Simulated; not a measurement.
# CsAu: lattice vibrations and screening

The task, for CsAu: tighten the relaxation for response calculations and get the zone-centre modes.

Computed with an electronic-structure code (DFT PBEsol, scalar-relativistic, plane waves, PAW, unless a step's input says otherwise).

**Experimental background.**

A printed reference work (data compilation) reports, for a bulk crystal of CsAu: lattice constant a 4.263 Å.

How close the calculation comes is told at the end.

## Step 1: The structure to begin with

It takes space group Pm-3m (No. 221, cubic). The conventional cell has a = 4.164 Å, b = 4.164 Å, c = 4.164 Å, α = 90.00°, β = 90.00°, γ = 90.00°. Cs (site symmetry m-3m) is surrounded by 8 Au at 3.61 Å. Around Au (site symmetry m-3m) lie 8 Cs at 3.61 Å.

Structure file:

```cif
data_structure
_symmetry_space_group_name_H-M 'Pm-3m'
_symmetry_Int_Tables_number 221
_cell_length_a 4.1642
_cell_length_b 4.1642
_cell_length_c 4.1642
_cell_angle_alpha 90.000
_cell_angle_beta 90.000
_cell_angle_gamma 90.000
_cell_volume 72.21
loop_
_atom_site_label
_atom_site_type_symbol
_atom_site_symmetry_multiplicity
_atom_site_Wyckoff_symbol
_atom_site_fract_x
_atom_site_fract_y
_atom_site_fract_z
_atom_site_occupancy
Cs1 Cs 1 b 0.50000 0.50000 0.50000 1
Au1 Au 1 a 0.00000 0.00000 0.00000 1
```

It is the result of an earlier relaxation at this level (volume 36.10 Å³/atom; gap on the mesh: 0.79 eV).

## Step 2: Tight relaxation for the response runs

The response runs start from a cell at rest, found with their own mesh and filling of the bands.

input.yaml

```yaml
crystal:
  lattice:
    - [4.1641739371, 0.0, 0.0]
    - [0.0, 4.1641739371, 0.0]
    - [0.0, 0.0, 4.1641739371]
  atoms:
    - { symbol: Cs, position: [0.5, 0.5, 0.5] }
    - { symbol: Au, position: [0.0, 0.0, 0.0] }
basis:
  ecutwfc: 420
kpoints:
  mp_grid: { grid: [6, 6, 6] }
hamiltonian:
  xc: pbesol
scf:
  occupations: { method: fixed }
output:
  forces: true
  stress: true
  eigenvalues: true
relax:
  adjacent_minimum: "off"
  f_tol: 0.001
  max_steps: 60
  cell: { stress_tol: 0.01 }
```

Started as:

```sh
$ dft run input.yaml --threads 1 --pin off --max-ram 2560MiB --backend cpu --events-out ev --progress --plain --runs-dir out
```

Log (excerpt; [...] marks lines left out):

```text
Warning: RAYON_NUM_THREADS=1 ignored (pool sized by the plan → 1); use --threads N
[...]
Pseudopotentials: kind: paw
Pseudopotential: Cs, paw, valence charge 9, recommended cutoff 420 eV (normal), Cs.paw
Pseudopotential: Au, paw, valence charge 19, recommended cutoff 420 eV (normal), Au.paw
Functional definition: PBEsol
[...]
Crystal: 2 atoms, lattice volume = 72.208 Å³
Basis set: ecut = 420 eV, 1365 PW (Γ), exchange–correlation on 60×60×60 points (8 copies of the dense FFT grid, shifted against one another)
Bands: 18, of which v1, the nominal top of the filled ones, is band 14 counted from 1 (13 counted from 0)
Symmetry: 48 space group operations
Space group: Pm-3m (ITA 221), of the structure as read, at distance tolerance 4.2e-5 Å
k-points: 20 of 216
[...]
SCF iter   1: F=—  HF=-18593.233302 eV  |F-HF|=—  |Δ(HF+E_count)|=         —  Δρ=2.01e-3  dr2=3.98e-3  ethr=1.77e-3  ⟨swp⟩=4.5  Hψ=1516  notcnv=0  defer=37
[...]
relax step   1: F+E_penalty+E_count = -18593.23380374 eV  Δ(F+E_penalty+E_count) = +0.000e0 eV  max|allowed force component| = 8.283e-30 eV/Å  Δτ_max = 0.0000 Å  P = -0.009 GPa  Ω = 72.208 Å³  (6 SCF iters, dr2 threshold 1.00e-7 eV, accepted)
[...]
relax step   2: F+E_penalty+E_count = -18593.23380377 eV  Δ(F+E_penalty+E_count) = -3.131e-8 eV  max|allowed force component| = 4.155e-29 eV/Å  Δτ_max = 0.0000 Å  P = -0.008 GPa  Ω = 72.208 Å³  stress off target by 8.33e-3 GPa  SCF on the basis re-selected at this cell (its energy is not [...]
SCF converged after 5 iterations
Free energy (F): -18593.233804 eV
[...]
E sigma→0 (E₀):  -18593.233804 eV
Fermi energy:    7.768164 eV
[...]
--- Forces (eV/Å), atoms counted from 1 ---
  atom   1  Cs     0.00000000    -0.00000000     0.00000000
  atom   2  Au    -0.00000000     0.00000000     0.00000000
[...]
--- Stress (GPa, compression-positive) ---
       -0.008328       0.000000       0.000000
        0.000000      -0.008328       0.000000
        0.000000       0.000000      -0.008328
  P = ⅓ Tr σ = -0.0083 GPa (-0.083 kbar)
--- Band table (eV; the first three rows and the last of 20) ---
  k-point 0: bands = ["-95.9953", "-47.3999", "-47.3999", "-47.3999", "-13.6593", "-0.1526", "-0.1526", "-0.1526", "4.4901", "5.0314", "5.0314", "5.5201", "5.5201", "5.5201", "11.7395", "11.7395", "14.4065", "14.4065"]
[...]
--- Relaxed structure (1 steps of the walk, 1 accepted, 1 SCFs on fresh bases) ---
  F+E_penalty+E_count = -18593.23380377 eV   max|allowed force component| = 4.155e-29 eV/Å   (the final SCF, on the basis selected at the relaxed cell)
  cell:  # Å, volume = 72.2082 Å³
    - [4.1641739371, 0.0, 0.0]
    - [0.0, 4.1641739371, 0.0]
    - [0.0, 0.0, 4.1641739371]
  atoms:
    - { symbol: Cs, position: [0.49999999999999994, 0.49999999999999994, 0.49999999999999994] }
    - { symbol: Au, position: [0.0, 0.0, 0.0] }
```

Run time: 4 s. Hardware: 1 thread of AMD EPYC 7R13 (Zen 3), shared host; peak memory 0.4 GiB.

Relaxation path:

```
step  E - E(step 1) (eV/cell)  largest force component (eV/Å)  pressure (GPa)  volume (Å³)
   1                   0.0000                          0.0000           -0.01        72.21
   2                   0.0000                          0.0000           -0.01        72.21
```

Step 1 is the start. Step 2 repeats the geometry before it on a plane-wave basis chosen anew for that cell, so its energy is not comparable with the rows above.

|  | before | after | change |
| --- | --- | --- | --- |
| a (Å) | 4.164 | 4.164 | 0.0 % |
| b (Å) | 4.164 | 4.164 | 0.0 % |
| c (Å) | 4.164 | 4.164 | 0.0 % |
| volume (Å³/atom) | 36.10 | 36.10 | 0.0 % |
| shortest distance (Å) | 3.606 | 3.606 | 0.0 % |
| space group (0.01 Å) | Pm-3m | Pm-3m | same |

Forces and stress were held to the start's 48 operations: a distortion of lower symmetry was not tested.

## Step 3: Linear response at Γ

input.yaml: that of step 2 with these lines changed.

```diff
@@ -17,9 +17,8 @@
 output:
-  forces: true
-  stress: true
   eigenvalues: true
-relax:
-  adjacent_minimum: "off"
-  f_tol: 0.001
-  max_steps: 60
-  cell: { stress_tol: 0.01 }
+phonons:
+  method: dfpt
+  dielectric: true
+  rigid_motions: translations
+  raman: true
+  eigenvectors: true
```

Started as:

```sh
$ dft run input.yaml --threads 1 --pin off --max-ram 2560MiB --backend cpu --events-out ev --progress --plain --runs-dir out
```

Log:

```text
Warning: RAYON_NUM_THREADS=1 ignored (pool sized by the plan → 1); use --threads N
Engine: dft, x86_64-unknown-linux-gnu
Pseudopotentials: kind: paw
Pseudopotential: Cs, paw, valence charge 9, recommended cutoff 420 eV (normal), Cs.paw
Pseudopotential: Au, paw, valence charge 19, recommended cutoff 420 eV (normal), Au.paw
Functional definition: PBEsol
  exchange = pbesol_x
  correlation = pbesol_c
Crystal: 2 atoms, lattice volume = 72.208 Å³
Basis set: ecut = 420 eV, 1365 PW (Γ), exchange–correlation on 60×60×60 points (8 copies of the dense FFT grid, shifted against one another)
Bands: 18, of which v1, the nominal top of the filled ones, is band 14 counted from 1 (13 counted from 0)
Symmetry: 48 space group operations
k-points: 40 of 216 (irreducible under 8 space group operations, time reversal used)
Non-local potential: Cs, projectors of the file, l = 0: 3, l = 1: 2, l = 2: 2, l = 3: 2
Non-local potential: Au, projectors of the file, l = 0: 3, l = 1: 2, l = 2: 2, l = 3: 1
PAW form: soft (Blöchl's): semilocal exchange-correlation on the pseudo side does not see the compensation charge
PAW frozen core: Cs, regenerated for the run's functional, and the local potential with it (the file was generated under x = pbe(κ = 0.804, μ = 0.2195149727645171), c = pbe(β = 0.06672455060314922))
PAW frozen core: Au, regenerated for the run's functional, and the local potential with it (the file was generated under x = pbe(κ = 0.804, μ = 0.2195149727645171), c = pbe(β = 0.06672455060314922))
PAW one-centre angular grid: Cs, 194 points (default); XC on 64 Gauss nodes
PAW one-centre angular grid: Au, 590 points (default); XC on 64 Gauss nodes
Initial density: superposition of atomic densities (neutral atoms: chi_scale 0, normalization atom), corrected by the library's trained network
Initial wavefunctions: pseudopotential atomic-orbital guess
Functional: x = pbesol(κ = 0.804, μ = 0.12345679012345678), c = pbesol(β = 0.046)
SCF iter   1: F=—  HF=-18593.233328 eV  |F-HF|=—  |Δ(HF+E_count)|=         —  Δρ=2.01e-3  dr2=3.98e-3  ethr=1.77e-3  ⟨swp⟩=4.5  Hψ=3043  notcnv=0  defer=75
preconditioner: auto → Resta (q_TF=auto, 2.330 Å⁻¹)  ε∞=6.0  [insulator: Δε(μ)=0.785 eV  Ē_g=8.255 eV  n_scr=18 (ndim 8)  ℏωp=18.5 eV  f_vac=0.000  ε∞_Penn≈6.0]
SCF iter   2: F=—  HF=-18593.233740 eV  |F-HF|=—  |Δ(HF+E_count)|=   4.12e-4  Δρ=9.70e-4  dr2=7.92e-4  ethr=1.42e-5  ⟨swp⟩=2.1  Hψ=1479  notcnv=0  defer=79
SCF iter   3: F=—  HF=-18593.233767 eV  |F-HF|=—  |Δ(HF+E_count)|=   2.76e-5  Δρ=3.13e-4  dr2=9.15e-5  ethr=2.83e-6  ⟨swp⟩=2.8  Hψ=1179  notcnv=0  defer=78
SCF iter   4: F=—  HF=-18593.233798 eV  |F-HF|=—  |Δ(HF+E_count)|=   3.07e-5  Δρ=6.76e-5  dr2=2.87e-6  ethr=3.27e-7  ⟨swp⟩=2.0  Hψ=1096  notcnv=0  defer=26
SCF iter   5: F=—  HF=-18593.233804 eV  |F-HF|=—  |Δ(HF+E_count)|=   5.85e-6  Δρ=1.65e-5  dr2=2.18e-7  ethr=1.03e-8  ⟨swp⟩=2.0  Hψ=1111  notcnv=0  defer=1
SCF iter   6: F=—  HF=-18593.233804 eV  |F-HF|=—  |Δ(HF+E_count)|=   1.10e-7  Δρ=7.47e-6  dr2=4.79e-8  ethr=7.80e-10  ⟨swp⟩=2.8  Hψ=1188  notcnv=0  defer=1
SCF iter   7: F=—  HF=-18593.233804 eV  |F-HF|=—  |Δ(HF+E_count)|=   8.53e-9  Δρ=1.62e-6  dr2=2.06e-9  ethr=1.71e-10  ⟨swp⟩=2.0  Hψ=949  notcnv=0  defer=1
SCF iter   8: F=-18593.233804 eV  HF=-18593.233804 eV  |F-HF|=2.18e-11  |Δ(HF+E_count)|=  1.16e-10  Δρ=1.92e-7  dr2=4.82e-11  ethr=1.00e-12  ⟨swp⟩=7.3  Hψ=4853  notcnv=0
SCF 1 converged in 8 iterations: F = -18593.233804 eV  dr2 = 4.82e-11
DFPT response loops at Γ: preconditioner auto → Resta (q_TF=auto, 2.330 Å⁻¹)  ε∞=8.7 (no band partly filled); β = 1.00, the filter's whole step (`scf.mixing.beta` (0.50) is not read by the response loops at its default; to damp them type it under 1.00, their step now; it binds the ground state too); Broyden in place of MSR1
── the response to a field inside a basis, on 10×10×10 k-points: an SCF that follows is theirs, and a resumed run solves both again ──
Bands: 15, of which v1, the nominal top of the filled ones, is band 14 counted from 1 (13 counted from 0)
k-points: 35
Initial density: handed on by an earlier stage of this run
Initial wavefunctions: pseudopotential atomic-orbital guess (no wavefunctions were taken with the density)
Eigensolver: Dense (35 Hₖ)
SCF iter   1: F=—  HF=-18593.233106 eV  |F-HF|=—  |Δ(HF+E_count)|=         —  Δρ=1.81e-4  dr2=1.01e-5  ethr=1.00e-1
preconditioner: auto → Resta (q_TF=auto, 2.330 Å⁻¹)  ε∞=8.7  [insulator: Δε(μ)=1.157 eV  Ē_g=6.691 eV  n_scr=18 (ndim 8)  ℏωp=18.5 eV  f_vac=0.000  ε∞_Penn≈8.7]
SCF iter   2: F=—  HF=-18593.233106 eV  |F-HF|=—  |Δ(HF+E_count)|=   5.70e-8  Δρ=9.34e-5  dr2=2.10e-6  ethr=3.59e-8
SCF iter   3: F=—  HF=-18593.233107 eV  |F-HF|=—  |Δ(HF+E_count)|=   3.26e-7  Δρ=2.42e-5  dr2=3.66e-7  ethr=7.50e-9
SCF iter   4: F=—  HF=-18593.233107 eV  |F-HF|=—  |Δ(HF+E_count)|=   4.32e-8  Δρ=5.71e-6  dr2=1.89e-8  ethr=1.31e-9
SCF iter   5: F=—  HF=-18593.233107 eV  |F-HF|=—  |Δ(HF+E_count)|=   6.39e-9  Δρ=8.80e-7  dr2=6.70e-10  ethr=6.75e-11
SCF iter   6: F=-18593.233107 eV  HF=-18593.233107 eV  |F-HF|=2.18e-11  |Δ(HF+E_count)|=  4.66e-10  Δρ=1.94e-7  dr2=2.79e-11  ethr=2.39e-12
SCF 1 converged in 6 iterations: F = -18593.233107 eV  dr2 = 2.79e-11
DFPT response loops at Γ: preconditioner auto → none (the input reference at scf.mixing.eps_inf says where Resta's filter doesn't serve); β = 0.50; Broyden in place of MSR1
DFPT response loops at Γ: mixed as the last ones told, above
WARN: field response: ε∞ stands inside a basis, on 10×10×10 points; the force constants stand on the 6×6×6 k-mesh, whose period is 8.46 times the interband length at k = (-0.5000, -0.5000, -0.5000), direct gap 1.333 eV, under 14: take them and everything formed from them as unconverged, and compare with a denser kpoints.mp_grid
SCF converged after 8 iterations
Free energy (F): -18593.233804 eV
Harris-Foulkes:  -18593.233804 eV  (|F-HF|=2.18e-11)
Internal energy: -18593.233804 eV  (E = F + TS)
E sigma→0 (E₀):  -18593.233804 eV
Fermi energy:    7.768168 eV
--- Per-component energies (eV) ---
  E_band       = -439.776222
  E_kinetic    = 751.423796
  E_local      = -3211.596754  (includes V_loc(G=0)·N_el)
  E_nonlocal   = 107.997646
  E_hartree    = 1350.848362
  E_xc         = -399.609714
  E_vxc        = -401.095254  (∫ρ·V_xc dr)
  E_paw        = -14550.251643  (= ΣΔE_a)
  E_vpaw       = -388.203937  (= ΣTr[D̂ρ^β])
  E_aug_tail   = 0.001366  (compensation charges beyond the density's cutoff)
  E_ewald      = -2642.500501
  E_core_change = 0.453639  (= ΣΔE_core)
  E_smearing   = -0.000000  (= −TS)
  E_closure    = 0.000000  (closes the sum)
  Σ components = -18593.233804   (vs F -18593.233804, Δ=0.00e0)
--- Band table (eV; the first three rows and the last of 40) ---
  k-point 0: bands = ["-95.9953", "-47.3999", "-47.3999", "-47.3999", "-13.6593", "-0.1526", "-0.1526", "-0.1526", "4.4901", "5.0314", "5.0314", "5.5201", "5.5201", "5.5201", "11.7395", "11.7395", "14.4065", "14.4065"]
  k-point 1: bands = ["-95.9953", "-47.4001", "-47.3999", "-47.3999", "-13.6414", "-0.4579", "-0.1392", "-0.1392", "4.9297", "5.0603", "5.1650", "5.5289", "5.5289", "5.5291", "11.4929", "11.7192", "13.5808", "13.5808"]
  k-point 2: bands = ["-95.9953", "-47.4004", "-47.3999", "-47.3999", "-13.6052", "-0.9699", "-0.1124", "-0.1124", "5.1194", "5.4026", "5.5471", "5.5512", "5.5512", "5.9776", "9.8417", "11.6747", "12.5880", "12.5880"]
  k-point 39: bands = ["-95.9953", "-47.4005", "-47.4005", "-47.4005", "-13.4593", "-0.8068", "-0.8068", "-0.8068", "5.5883", "5.5883", "5.5883", "5.7871", "5.7871", "7.7682", "9.1012", "9.1012", "9.1012", "17.1186"]
--- Phonons (Γ-DFPT): 2 representative perturbations + reference, on 40 of 216 k-points (Σ response iterations 6) ---
  k mesh reduced under 8 symmetry operations, with k and −k counted as one. Each operation leaves every solved perturbation unchanged. A smaller set is not considered because the run solves the response to a homogeneous field
  ASR residual: 3.079e-5 → 0.000e0 eV/Å²; symmetrization residual: 8.859e-6 eV/Å²
  ASR residual per site (eV/Å²): 3.08e-5 1.02e-6
  Γ frequencies (cm⁻¹): 0.00 0.00 0.00 58.92 58.92 58.92
  ε∞ (high-frequency dielectric tensor):
        6.150849     0.000000     0.000000
        0.000000     6.150849     0.000000
        0.000000     0.000000     6.150849
  ε⁰ (static dielectric tensor: ions relaxed, cell fixed):
        9.756598    -0.000000    -0.000000
       -0.000000     9.756598     0.000000
       -0.000000     0.000000     9.756598
  ε⁰ − ε∞ (ionic part):
        3.605748    -0.000000    -0.000000
       -0.000000     3.605748     0.000000
       -0.000000     0.000000     3.605748
  softest optical mode at Γ: 58.92 cm⁻¹; the repairs (sum rule, projections) moved no ω² at Γ by more than (0.41 cm⁻¹)²
  Born effective charges Z* (e; rows j = field, columns β = displacement):
    site 0:
         1.20730   -0.00000   -0.00000
        -0.00000    1.20730    0.00000
         0.00000    0.00000    1.20730
    site 1:
        -1.20730    0.00000    0.00000
         0.00000   -1.20730    0.00000
         0.00000    0.00000   -1.20730
  Z* charge neutrality: 2.692e-4 e pre-enforcement
  solved inside a basis spanned on kpoints, on 10×10×10 k-points transformed towards the longest dipole: ε∞ is read to err by 2.5e-2, Z* by 2.0e-2 e (field_mesh: kpoints solves on kpoints); Z* is corrected for what the basis lacks
  Raman tensors (in the event stream and the table raman_tensors.tsv): an entry may err by 2.3e-3 Å², one of the second-order susceptibility by 3.4e-19 pm/V (basis, points and sum rule); their sum over the sites missed zero by 1.200e-20 Å² ahead of its enforcement
  optical modes at Γ without the LO–TO term, one row a degenerate level:
      ω (cm⁻¹)  modes    IR ((D/Å)²/amu)  static Raman (Å⁴/amu)  depolarisation
         58.92      3             1.2712                 0.0000               —
  optical modes at Γ + LO–TO along q̂ = [1.0000, 0.0000, 0.0000]:
      ω (cm⁻¹)  modes    IR ((D/Å)²/amu)  static Raman (Å⁴/amu)  depolarisation
         58.92      2             0.8475                 0.0000               —
         74.20      1             0.4237                 0.0000               —
  optical modes at Γ + LO–TO along q̂ = [0.0000, 1.0000, 0.0000]:
      ω (cm⁻¹)  modes    IR ((D/Å)²/amu)  static Raman (Å⁴/amu)  depolarisation
         58.92      2             0.8475                 0.0000               —
         74.20      1             0.4237                 0.0000               —
  optical modes at Γ + LO–TO along q̂ = [0.0000, 0.0000, 1.0000]:
      ω (cm⁻¹)  modes    IR ((D/Å)²/amu)  static Raman (Å⁴/amu)  depolarisation
         58.92      2             0.8475                 0.0000               —
         74.20      1             0.4237                 0.0000               —
```

Wall time 2.7 min (1 thread of AMD EPYC 7R13 (Zen 3), shared host); peak memory 0.76 GiB.

The optical modes at Γ, the three translations left out and without the macroscopic field of LO modes (i: imaginary):

```
cm⁻¹  meV  modes  IR intensity ((D/Å)²/amu)  Raman activity (Å⁴/amu)
  59  7.3      3                       1.27                      0.0
```

Displacements in the lowest optical mode (59 cm⁻¹), eigenvector over the root of the mass, scaled so that the longest move is 1. It is one member of a degenerate level, so its direction within the level is arbitrary.

```
atom     x      y     z
 Cs1  0.00  -1.00  0.00
 Au2  0.00   0.67  0.00
```

Diagonal Born charges in e, distinct sites:

```
atom   Z*xx   Z*yy   Z*zz   mean
 Cs1   1.21   1.21   1.21   1.21
 Au2  -1.21  -1.21  -1.21  -1.21
```

Each polar mode adds Δε = (4.92064×10⁷/V)·S/ν² along x (S its oscillator strength in e²/amu, ν in cm⁻¹, V = 72.21 Å³):

```
ν (cm⁻¹)    S_xx    Δε
    58.9  0.0184  3.61
```

The sum is 3.61; with ε∞,xx = 6.15 that makes 9.76, and the run's static tensor has 9.76.

For a wave vector along x the longitudinal modes lie at 74 cm⁻¹. The Lyddane–Sachs–Teller product Π(ν_LO/ν_TO)² = 1.59 matches ε0/ε∞ = 1.59.

## Step 4: Results

| quantity | value |
| --- | --- |
| optical modes at Γ | 59 cm⁻¹ |
| ε∞, principal values | 6.15 |
| ε0 with the ions free | 9.8 |
| mean Born charges | Cs +1.21, Au -1.21 e |
| LO modes for q along x | 74 cm⁻¹ |

What this shows: All optical modes at Γ are real, so no distortion that keeps the cell lowers the energy to second order; other wave vectors were not tested by this run. The ions give 37 % of the static dielectric constant. By the run's own warning the mesh is too coarse for the force constants and what follows from them. These runs have no spin-orbit coupling; with Au, Cs it would split and shift bands. Measured lattice constant a of CsAu: 4.263 Å (a printed reference work (data compilation)). This calculation gives 4.164 Å (-2.3 %). That is the cell relaxed with PBEsol. The calculation is for a static lattice.
